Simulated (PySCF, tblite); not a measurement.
# CH3NO: changes of charge, part 1 of 2

What do calculations give for the changes of charge of CH3NO (`NC=O`)?

Programs: tblite 0.8.0 and PySCF 2.14.0, with routines of our own; each step states its level. All values are computed. Atoms count from 0.

**The experiment to reproduce.**

For gaseous formamide, a reference work gives a total dipole moment of 3.73 D [9], and another gives a proton affinity of 822.2 kJ/mol [8]. The compiled adiabatic ionisation energy from photoelectron spectroscopy is 10.13 eV, for removal of an electron from the 10a′ orbital [1]. A second compilation puts the first ionisation energy at 10.16 eV [2]. The vertical energy for the same orbital is 10.32 eV [1]. The 0.19 eV between the vertical and adiabatic values from the photoelectron work is a difference of definition, since only the adiabatic one includes relaxation of the ion's geometry. Deeper vertical ionisations are compiled at 14.18 eV (9a′), 14.75 eV (1a″) and 16.30 eV (8a′) [1]. The one-bond ¹³C–H coupling of the formyl group, from ¹³C NMR, is compiled as 188.3 Hz [10]; such couplings are normally measured in liquids, not in the gas.

The vibrational frequencies below belong to formamide in ices, not to the free molecule. The nearest to isolated conditions come from infrared absorption of formamide diluted in other ices at 15 K. In CO ice the C=O stretch lies at 1717.2 cm⁻¹, the NH₂ scissor at 1588.9 cm⁻¹ and the CH bend at 1393.9 cm⁻¹ [7]. In CO₂ ice the same modes appear at 1703.7, 1591.6 and 1398.0 cm⁻¹, the last being the main peak of its band [7]. A CN-stretch peak at 1277.0 cm⁻¹ in CO₂ ice weakens on warming, which the source takes as indicating the monomer, with a second peak assigned to the dimer [7].

Formamide ice deposited on gold, with some CO₂ as a pollutant, was measured at 15 K by reflection–absorption infrared spectroscopy. It shows the C=O stretch at 1683 cm⁻¹, the C–H stretch at 2886 cm⁻¹ and N–H stretches at 3169 and 3313 cm⁻¹ [5]. The C=O stretch thus differs by 34 cm⁻¹ between this ice and the dilute CO mixture. Stronger hydrogen bonding between formamide molecules is the likely main cause, as it lowers both C=O and N–H stretching frequencies.

Less direct are the bands that grow at 1698, 1390 and 1325 cm⁻¹ when a CO:NH₃ ice, deposited on CsI at 11 K, is irradiated with ultraviolet light. They are assigned to formamide by their match with its bands in a CO:NH₃:NH₂CHO mixture [6].

The thermochemical values are the most doubtful. The gas-phase enthalpy of formation is compiled as −46.5 kcal/mol [3] and as −193.9 kJ/mol [4]. The first is an older value, and both are more negative than the modern one, about −45 kcal/mol. The atomization enthalpy of 546.7 kcal/mol [3] rests on the older value and is therefore probably too large by one or two kcal/mol. A static calculation of the atomization energy should lie above the measured enthalpy by roughly 20 kcal/mol, because zero-point energy outweighs the thermal terms.

Sources

[1] a printed reference work, on ionization energies of small gas-phase molecules
[2] a printed reference work, on gas-phase proton affinities and ionisation energies
[3] a printed reference work, on atomization energies and formation heats of organic molecules
[4] a printed reference work, on standard thermodynamic properties of chemical substances
[5] "Hydrogenation at low temperatures does not always lead to saturation: the case of HNCO" (2015, arXiv:1502.03282)
[6] "Formation of NH2CHO and CH3CHO upon UV photoprocessing of interstellar ice analogs" (2020, arXiv:2004.01151)
[7] "The hunt for formamide in interstellar ices: A toolkit of laboratory infrared spectra in astronomically relevant ice mixtures and comparisons to ISO, Spitzer, and JWST observations" (2023, arXiv:2307.04790)
[8] a printed reference work, on gas-phase proton affinities of small molecules
[9] a printed reference work, on gas-phase electric dipole moments of small molecules
[10] a printed reference work, on carbon-13 NMR shifts and coupling constants

Compared below:

From a printed reference work, data compilation, for the gas of CH3NO: ionisation energy 10.32 eV (vertical).

How close the calculation comes is told below.

### 1 The starting structure

6 atoms, charge 0, multiplicity 1; geometry from: start built from the parent or by distance geometry.

### 2 Optimising the geometry with GFN2-xTB

Job settings and geometry (Å):

```
{"job": {"kind": "relax", "xc": "GFN2-xTB", "basis": "xTB"}, "charge": 0, "multiplicity": 1}
N     -0.721900    -0.057700    -0.009900
C      0.682000     0.082300    -0.004400
O      1.453300    -0.829400    -0.448500
H     -1.180200    -0.870100     0.426300
H     -1.286800     0.696100    -0.463500
H      1.059800     0.982700     0.456900
```

Started as:

```console
$ OMP_NUM_THREADS=1 python redox_run.py task.json out
```

One launch serves the whole session: the jobs run in the order shown.

Log:

```text
step      E/eV     max force
  0    -288.70791    4.820
  1    -288.86425    5.576
  2    -289.02299    1.061
  3    -289.05811    0.703
  4    -289.14712    1.033
  5    -289.24869    1.541
  6    -289.43557    2.608
  7    -289.53049    1.423
  8    -289.55154    1.469
  9    -289.58182    0.450
 10    -289.59196    0.387
 11    -289.60956    0.337
 12    -289.61308    0.281
 13    -289.62724    0.384
 14    -289.63561    0.437
 15    -289.64224    0.189
 16    -289.64351    0.118
 17    -289.64413    0.095
 18    -289.64456    0.069
 19    -289.64498    0.060
 20    -289.64516    0.038
 21    -289.64525    0.030
 22    -289.64531    0.021
 23    -289.64534    0.009
```

Hardware: 1 thread of AMD EPYC 9R45, shared host.

Relaxation path:

```tsv
step	energy from step 0 (eV)	largest force (eV/Å)
0	0.0000	4.8202
1	-0.1563	5.5763
2	-0.3151	1.0615
3	-0.3502	0.7031
4	-0.4392	1.0325
5	-0.5408	1.5406
6	-0.7277	2.6077
7	-0.8226	1.4233
8	-0.8436	1.4692
9	-0.8739	0.4499
10	-0.8840	0.3870
11	-0.9016	0.3374
12	-0.9052	0.2808
13	-0.9193	0.3836
14	-0.9277	0.4369
15	-0.9343	0.1886
16	-0.9356	0.1182
17	-0.9362	0.0954
18	-0.9366	0.0685
19	-0.9371	0.0596
20	-0.9372	0.0383
21	-0.9373	0.0301
22	-0.9374	0.0208
23	-0.9374	0.0092
```

Distances of close pairs at the start and the end, largest changes first:

```tsv
bond	before (Å)	after (Å)	change (Å)
C1–O2	1.274	1.201	-0.073
N0–C1	1.411	1.347	-0.064
N0–H4	1.046	1.004	-0.042
C1–H5	1.080	1.106	+0.026
N0–H3	1.030	1.008	-0.022
```

The end geometry stands in the next job.

### 3 Infrared spectrum with GFN2-xTB

Job settings and geometry (Å):

```
{"job": {"kind": "ir", "xc": "GFN2-xTB", "basis": "xTB"}, "charge": 0, "multiplicity": 1}
N     -0.683894    -0.038816    -0.003738
C      0.660418     0.038831    -0.008938
O      1.400822    -0.905617    -0.064558
H     -1.115716    -0.948059    -0.050645
H     -1.272164     0.773216     0.040618
H      1.016779     1.084426     0.044112
```

Log:

```text
mode    cm-1     km/mol
  1     321.7    240.99
  2     533.5     11.60
  3     608.1     56.61
  4     957.2      0.13
  5    1019.6     21.19
  6    1242.7     98.92
  7    1361.3      1.76
  8    1463.0     76.60
  9    1795.2    576.62
 10    2778.3    147.69
 11    3459.8     12.08
 12    3543.8      8.18
ZPE 114.149  H(298)-E 126.316  G(298)-E 50.083 kJ/mol  S 255.69 J/(mol K)
```

Hardware: 1 thread of AMD EPYC 9R45, shared host.

Which atoms move in the most intense modes:

```tsv
cm⁻¹	km/mol	atoms
322	241.0	H4 66 %, N0 18 %, H3 16 %
608	56.6	H3 53 %, H4 21 %, C1 15 %
1020	21.2	H4 38 %, N0 27 %, H3 18 %, O2 12 %
1243	98.9	C1 43 %, N0 26 %, H3 19 %
1463	76.6	H4 33 %, H3 31 %, N0 17 %
1795	576.6	C1 62 %, O2 34 %
2778	147.7	H5 94 %
3460	12.1	H3 72 %, H4 25 %
```

### 4 Relaxing the molecule at PBE0-D3(BJ)/def2-SVP

The job, as its differences from that of step 3:

```diff
@@ -1,2 +1,2 @@
-{"job": {"kind": "ir", "xc": "GFN2-xTB", "basis": "xTB"}, "charge": 0, "multiplicity": 1}
+{"job": {"xc": "PBE0", "basis": "def2-SVP", "d3": "d3bj", "grid": 1, "kind": "geom"}, "charge": 0, "multiplicity": 1}
 N     -0.683894    -0.038816    -0.003738
```

Log:

```text
step   0  E = -169.58146838  max force = 0.008154
step   1  E = -169.58177630  max force = 0.001584
step   2  E = -169.58178260  max force = 0.000291
optimisation converged
```

Wall time 1.2 s (1 thread of AMD EPYC 9R45, shared host).

The steps of the relaxation:

```tsv
step	energy from step 0 (eV)	largest force component (eV/Å)
0	0.0000	0.4193
1	-0.0084	0.0815
2	-0.0086	0.0150
```

Close pairs (by a distance rule), those that changed most:

```tsv
bond	before (Å)	after (Å)	change (Å)
C1–H5	1.106	1.119	+0.013
N0–C1	1.347	1.355	+0.008
N0–H4	1.004	1.010	+0.006
N0–H3	1.008	1.013	+0.005
C1–O2	1.201	1.206	+0.005
```

The final coordinates are the input of the step that follows.

```tsv
at the end point	value
point group (found at 0.08 Å tolerance)	Cs
rotational constants (GHz, main isotopes)	73.915, 11.389, 9.868
dipole moment (D)	3.88
```

### 5 Harmonic vibrations (CH3NO): PBE0-D3(BJ)/def2-SVP

Job settings and geometry (Å):

```
{"job": {"xc": "PBE0", "basis": "def2-SVP", "d3": "d3bj", "grid": 2, "kind": "hessian"}, "charge": 0, "multiplicity": 1}
N     -0.689609    -0.054867    -0.006355
C      0.661551     0.043853    -0.007034
O      1.428572    -0.885753    -0.059563
H     -1.118446    -0.971224    -0.053862
H     -1.278702     0.763998     0.038837
H      1.002513     1.108243     0.047939
```

Log:

```text
coarse grid: 5096 points
cycle   1  E = -169.4254802360  dE =  4.530e-01  |g| = 7.913e-01  |ddm| = 2.451e+00
cycle   2  E = -168.8687637729  dE =  5.567e-01  |g| = 1.807e+00  |ddm| = 2.981e+00
cycle   3  E = -169.5529144292  dE = -6.842e-01  |g| = 1.466e-01  |ddm| = 2.364e+00
cycle   4  E = -169.5560490756  dE = -3.135e-03  |g| = 9.034e-02  |ddm| = 1.684e-01
cycle   5  E = -169.5577130586  dE = -1.664e-03  |g| = 1.169e-02  |ddm| = 6.278e-02
cycle   6  E = -169.5577430020  dE = -2.994e-05  |g| = 4.006e-03  |ddm| = 1.191e-02
cycle   7  E = -169.5577467082  dE = -3.706e-06  |g| = 8.389e-04  |ddm| = 4.994e-03
final grid: 49528 points
cycle   8  E = -169.5817691998  dE =  4.081e-06  |g| = 1.094e-02  |ddm| = 1.454e-02
cycle   9  E = -169.5816952462  dE =  7.395e-05  |g| = 2.216e-02  |ddm| = 2.483e-02
cycle  10  E = -169.5817927624  dE = -9.752e-05  |g| = 1.026e-03  |ddm| = 1.798e-02
cycle  11  E = -169.5817929863  dE = -2.239e-07  |g| = 1.182e-04  |ddm| = 1.044e-03
cycle  12  E = -169.5817929888  dE = -2.489e-09  |g| = 7.471e-05  |ddm| = 1.493e-04
cycle  13  E = -169.5817929900  dE = -1.189e-09  |g| = 1.179e-05  |ddm| = 5.719e-05
cycle  14  E = -169.5817929900  dE = -3.064e-11  |g| = 1.690e-06  |ddm| = 1.503e-05
converged SCF energy = -169.5817929900

mode    cm-1
  1     282.7
  2     571.8
  3     660.5
  4    1057.3
  5    1059.4
  6    1290.4
  7    1424.9
  8    1589.0
  9    1891.8
 10    2951.0
 11    3616.4
 12    3764.0
ZPE 120.579  H(298)-E 132.672  G(298)-E 56.409 kJ/mol  S 255.79 J/(mol K)
```

Run time: 7.5 s. Hardware: 1 thread of AMD EPYC 9R45, shared host; peak memory 0.77 GiB.

Zero-point energy 120.58 kJ/mol (xTB gave 114.15).

### 6 Single point (CH₃NO): wB97X-D3(BJ)/ma-def2-TZVP

Geometry: PBE0-D3(BJ)/def2-SVP.

Job settings and geometry (Å):

```
{"job": {"kind": "sp", "xc": "wB97X", "basis": "ma-def2-TZVP", "d3": "d3bj", "grid": 2}, "charge": 0, "multiplicity": 1}
N     -0.689609    -0.054867    -0.006355
C      0.661551     0.043853    -0.007034
O      1.428572    -0.885753    -0.059563
H     -1.118446    -0.971224    -0.053862
H     -1.278702     0.763998     0.038837
H      1.002513     1.108243     0.047939
```

Log:

```text
coarse grid: 5096 points
cycle   1  E = -169.8752058791  dE =  4.961e-01  |g| = 8.335e-01  |ddm| = 1.700e+00
cycle   2  E = -169.7404305475  dE =  1.348e-01  |g| = 1.258e+00  |ddm| = 1.530e+00
cycle   3  E = -170.0175234549  dE = -2.771e-01  |g| = 6.495e-02  |ddm| = 9.326e-01
cycle   4  E = -170.0182173842  dE = -6.939e-04  |g| = 4.109e-02  |ddm| = 5.812e-02
cycle   5  E = -170.0185653080  dE = -3.479e-04  |g| = 6.898e-03  |ddm| = 2.853e-02
cycle   6  E = -170.0185913270  dE = -2.602e-05  |g| = 2.169e-03  |ddm| = 1.425e-02
cycle   7  E = -170.0185952662  dE = -3.939e-06  |g| = 6.304e-04  |ddm| = 7.681e-03
final grid: 49528 points
cycle   8  E = -170.0133667825  dE = -2.230e-05  |g| = 4.575e-03  |ddm| = 2.261e-02
cycle   9  E = -170.0133644078  dE =  2.375e-06  |g| = 6.079e-03  |ddm| = 4.583e-03
cycle  10  E = -170.0133705154  dE = -6.108e-06  |g| = 2.667e-04  |ddm| = 3.190e-03
cycle  11  E = -170.0133705472  dE = -3.181e-08  |g| = 1.488e-04  |ddm| = 4.274e-04
cycle  12  E = -170.0133705534  dE = -6.216e-09  |g| = 5.226e-05  |ddm| = 1.768e-04
converged SCF energy = -170.0133705534
```

It took 1.5 s on 1 thread of AMD EPYC 9R45, shared host.

The fields below are evaluated on a grid from the run's orbitals.

Frontier orbitals at wB97X/ma-def2-TZVP, with the share of their density that lies nearest to each atom:

```tsv
orbital	energy (eV)	lies on
HOMO	-10.24	O2 75 %; H5 13 %
LUMO	0.93	H4 47 %; H3 24 %; H5 18 %
```

ELF in a plane through or near 6 of the atoms.

Ten even steps from ' ' (0.00) to '@' (1.00):
```
                                                        
                                                        
                                                        
                ..::==--::                              
              ==%%@@@@@@%%--        ....                
            ::##@@@@@@@@@@++    ..==**++--              
            ::##@@@@@@@@@@++  ..**@@@@@@##==            
              ++@@@@@@@@@@==  --%%@@@@@@%%**..          
                --%%@@%%##====**%%@@@@@@##==..          
        ......::::==--====++##::--**##++--..            
      ..--==++********::::++##::--==++--..              
      ::++##%%@@##++####++--++**%%@@@@##--..            
      ..==##%%%%******##==..::##@@@@@@@@##::            
      ..--++##%%%%%%%%%%++..  ++@@@@@@@@##--            
          ::==**##%%%%##++..  ..++%%%%##==              
            ::--++******==..    ..====--                
                ..::--::..                              
                                                        
                                                        
                                                        
```
The map spans 8.0 Å across and 7.4 Å up, centred on the molecule. Atoms in the plane (x, y in Å): N0 (0.7, -0.1), C1 (-0.7, 0.0), O2 (-1.4, -0.9), H3 (1.1, -1.0), H4 (1.3, 0.8), H5 (-1.0, 1.1).

log10 of the density (e/Å³) in the same plane.

Values, 10 rows by 14 columns:
```
-4.0 -4.0 -4.0 -4.0 -4.0 -4.0 -4.0 -4.0 -4.0 -4.0 -4.0 -4.0 -4.0 -4.0
-4.0 -4.0 -4.0 -3.6 -3.2 -3.0 -3.0 -3.4 -3.7 -3.9 -4.0 -4.0 -4.0 -4.0
-4.0 -4.0 -3.5 -2.6 -1.8 -1.4 -1.6 -2.2 -2.3 -2.3 -2.6 -3.3 -4.0 -4.0
-4.0 -4.0 -3.1 -2.0 -0.9  0.0 -0.4 -1.2 -0.9 -0.8 -1.5 -2.4 -3.5 -4.0
-4.0 -3.3 -2.5 -1.7 -0.7  0.1  0.1 -0.1  0.2  0.2 -0.9 -2.1 -3.3 -4.0
-3.6 -2.6 -1.7 -0.8  0.0  0.4  0.8  0.5  1.3  0.0 -1.1 -2.2 -3.3 -4.0
-3.5 -2.5 -1.4 -0.3  1.1  0.7 -0.3 -0.7  0.0 -0.1 -1.2 -2.4 -3.5 -4.0
-3.9 -2.9 -2.0 -1.1 -0.5 -0.4 -1.1 -1.7 -1.4 -1.5 -2.0 -2.9 -3.9 -4.0
-4.0 -3.7 -2.9 -2.3 -1.9 -1.8 -2.1 -2.6 -2.7 -2.8 -3.2 -3.9 -4.0 -4.0
-4.0 -4.0 -4.0 -3.5 -3.2 -3.1 -3.2 -3.6 -3.9 -4.0 -4.0 -4.0 -4.0 -4.0
```
The map spans 8.0 Å across and 7.4 Å up, centred on the molecule. Atoms in the plane (x, y in Å): N0 (0.7, -0.1), C1 (-0.7, 0.0), O2 (-1.4, -0.9), H3 (1.1, -1.0), H4 (1.3, 0.8), H5 (-1.0, 1.1).

On the surface of density 0.002 e/bohr³ the electrostatic potential runs, from the 1st to the 99th percentile, from -1.97 V near O2 to 2.53 V near H4.

### 7 Single point (CH₃NO+ (doublet)): wB97X-D3(BJ)/ma-def2-TZVP

Geometry: PBE0-D3(BJ)/def2-SVP, that of another charge or spin state.

Job settings and geometry (Å):

```
{"job": {"kind": "sp", "xc": "wB97X", "basis": "ma-def2-TZVP", "d3": "d3bj", "grid": 2}, "charge": 1, "multiplicity": 2}
N     -0.689609    -0.054867    -0.006355
C      0.661551     0.043853    -0.007034
O      1.428572    -0.885753    -0.059563
H     -1.118446    -0.971224    -0.053862
H     -1.278702     0.763998     0.038837
H      1.002513     1.108243     0.047939
```

Log:

```text
final grid: 49528 points
cycle   1  E = -169.6323826918  dE = -3.266e-10  |g| = 1.002e-05  |ddm| = 1.835e-05
converged SCF energy = -169.6323826918
```

It took 4.9 s on 1 thread of AMD EPYC 9R45, shared host.

### 8 Optimising the geometry with GFN2-xTB

This step treats CH₃NO+ (doublet), labelled `[NH2+]C=O` (the label fixes atoms and charge, not where charge and spin sit).

Job settings and geometry (Å):

```
{"job": {"kind": "relax", "xc": "GFN2-xTB", "basis": "xTB"}, "charge": 1, "multiplicity": 2}
N     -0.673400    -0.061000    -0.011600
C      0.650800     0.052500    -0.030000
O      1.446000    -0.893400    -0.056400
H     -1.120900    -0.956600    -0.074500
H     -1.281900     0.760200     0.050200
H      0.991500     1.106500     0.039200
```

Log:

```text
step      E/eV     max force
  0    -274.27074    3.594
  1    -274.39867    2.162
  2    -274.43895    0.982
  3    -274.45961    0.629
  4    -274.47507    0.422
  5    -274.48593    0.228
  6    -274.48803    0.178
  7    -274.48980    0.142
  8    -274.49104    0.135
  9    -274.49197    0.121
 10    -274.49237    0.066
 11    -274.49254    0.045
 12    -274.49263    0.051
 13    -274.49273    0.048
 14    -274.49283    0.036
 15    -274.49290    0.025
 16    -274.49293    0.016
 17    -274.49295    0.011
 18    -274.49295    0.011
 19    -274.49296    0.007
```

Along the way:

```tsv
step	energy from step 0 (eV)	largest force (eV/Å)
0	0.0000	3.5943
1	-0.1279	2.1624
2	-0.1682	0.9816
3	-0.1889	0.6293
4	-0.2043	0.4224
5	-0.2152	0.2275
6	-0.2173	0.1777
7	-0.2191	0.1422
8	-0.2203	0.1346
9	-0.2212	0.1212
10	-0.2216	0.0660
11	-0.2218	0.0453
12	-0.2219	0.0507
13	-0.2220	0.0480
14	-0.2221	0.0363
15	-0.2222	0.0252
16	-0.2222	0.0162
17	-0.2222	0.0108
18	-0.2222	0.0108
19	-0.2222	0.0075
```

Distances of close pairs at the start and the end, largest changes first:

```tsv
bond	before (Å)	after (Å)	change (Å)
C1–H5	1.110	1.160	+0.050
C1–O2	1.236	1.192	-0.044
N0–C1	1.329	1.297	-0.032
N0–H3	1.003	1.023	+0.020
N0–H4	1.024	1.015	-0.009
```

The end geometry stands in the next job.

### 9 Harmonic vibrations with GFN2-xTB

Job settings and geometry (Å):

```
{"job": {"kind": "ir", "xc": "GFN2-xTB", "basis": "xTB"}, "charge": 1, "multiplicity": 2}
N     -0.684182    -0.051971    -0.012898
C      0.612211    -0.022174    -0.017693
O      1.511971    -0.802957    -0.065157
H     -1.166159    -0.953123    -0.068479
H     -1.273673     0.773020     0.041000
H      1.011956     1.065436     0.040040
```

Log:

```text
mode    cm-1     km/mol
  1     448.8     98.49
  2     510.6     18.51
  3     632.8    291.99
  4     772.9     42.89
  5    1001.0     29.65
  6    1058.8     32.39
  7    1261.5      1.46
  8    1390.8    116.57
  9    1832.3    388.61
 10    2249.5    118.33
 11    3255.4    237.15
 12    3370.2    209.98
ZPE 106.375  H(298)-E 118.388  G(298)-E 41.007 kJ/mol  S 259.54 J/(mol K)
```

Which atoms move in the most intense modes:

```tsv
cm⁻¹	km/mol	atoms
449	98.5	H3 49 %, H4 23 %, H5 11 %
633	292.0	H4 60 %, N0 19 %, H3 18 %
773	42.9	H5 46 %, C1 43 %
1391	116.6	H4 37 %, H3 32 %, N0 22 %
1832	388.6	C1 64 %, O2 24 %
2250	118.3	H5 93 %
3255	237.2	H3 92 %
3370	210.0	H4 91 %
```

### 10 Geometry optimisation at PBE0-D3(BJ)/def2-SVP

This step treats CH3NO+ (doublet), labelled `[NH2+]C=O` (the label fixes atoms and charge, not where charge and spin sit).

The job, as its differences from that of step 9:

```diff
@@ -1,2 +1,2 @@
-{"job": {"kind": "ir", "xc": "GFN2-xTB", "basis": "xTB"}, "charge": 1, "multiplicity": 2}
+{"job": {"xc": "PBE0", "basis": "def2-SVP", "d3": "d3bj", "grid": 1, "kind": "geom"}, "charge": 1, "multiplicity": 2}
 N     -0.684182    -0.051971    -0.012898
```

Log:

```text
step   0  E = -169.21138646  max force = 0.084643
step   1  E = -169.21459989  max force = 0.030831
step   2  E = -169.21617386  max force = 0.022006
step   3  E = -169.21828998  max force = 0.017589
step   4  E = -169.21948155  max force = 0.008697
step   5  E = -169.21988653  max force = 0.001956
step   6  E = -169.21990657  max force = 0.000948
step   7  E = -169.21990796  max force = 0.000615
step   8  E = -169.21991023  max force = 0.000137
optimisation converged
```

It took 5.3 s on 1 thread of AMD EPYC 9R45, shared host.

Step by step:

```tsv
step	energy from step 0 (eV)	largest force component (eV/Å)
0	0.0000	4.3525
1	-0.0874	1.5854
2	-0.1303	1.1316
3	-0.1879	0.9045
4	-0.2203	0.4472
5	-0.2313	0.1006
6	-0.2318	0.0487
7	-0.2319	0.0316
8	-0.2319	0.0070
```

Distances of close pairs at the start and the end, largest changes first:

```tsv
bond	before (Å)	after (Å)	change (Å)
C1–O2	1.192	1.257	+0.065
C1–H5	1.160	1.115	-0.045
N0–H4	1.015	1.020	+0.005
N0–C1	1.297	1.294	-0.003
N0–H3	1.023	1.023	-0.001
```

The next job starts from the end point, and lists it.

```tsv
at the end point	value
point group (found at 0.08 Å tolerance)	Cs
rotational constants (GHz, main isotopes)	75.603, 11.347, 9.866
⟨S²⟩	0.755
```

(Continued in part 2 of 2.)
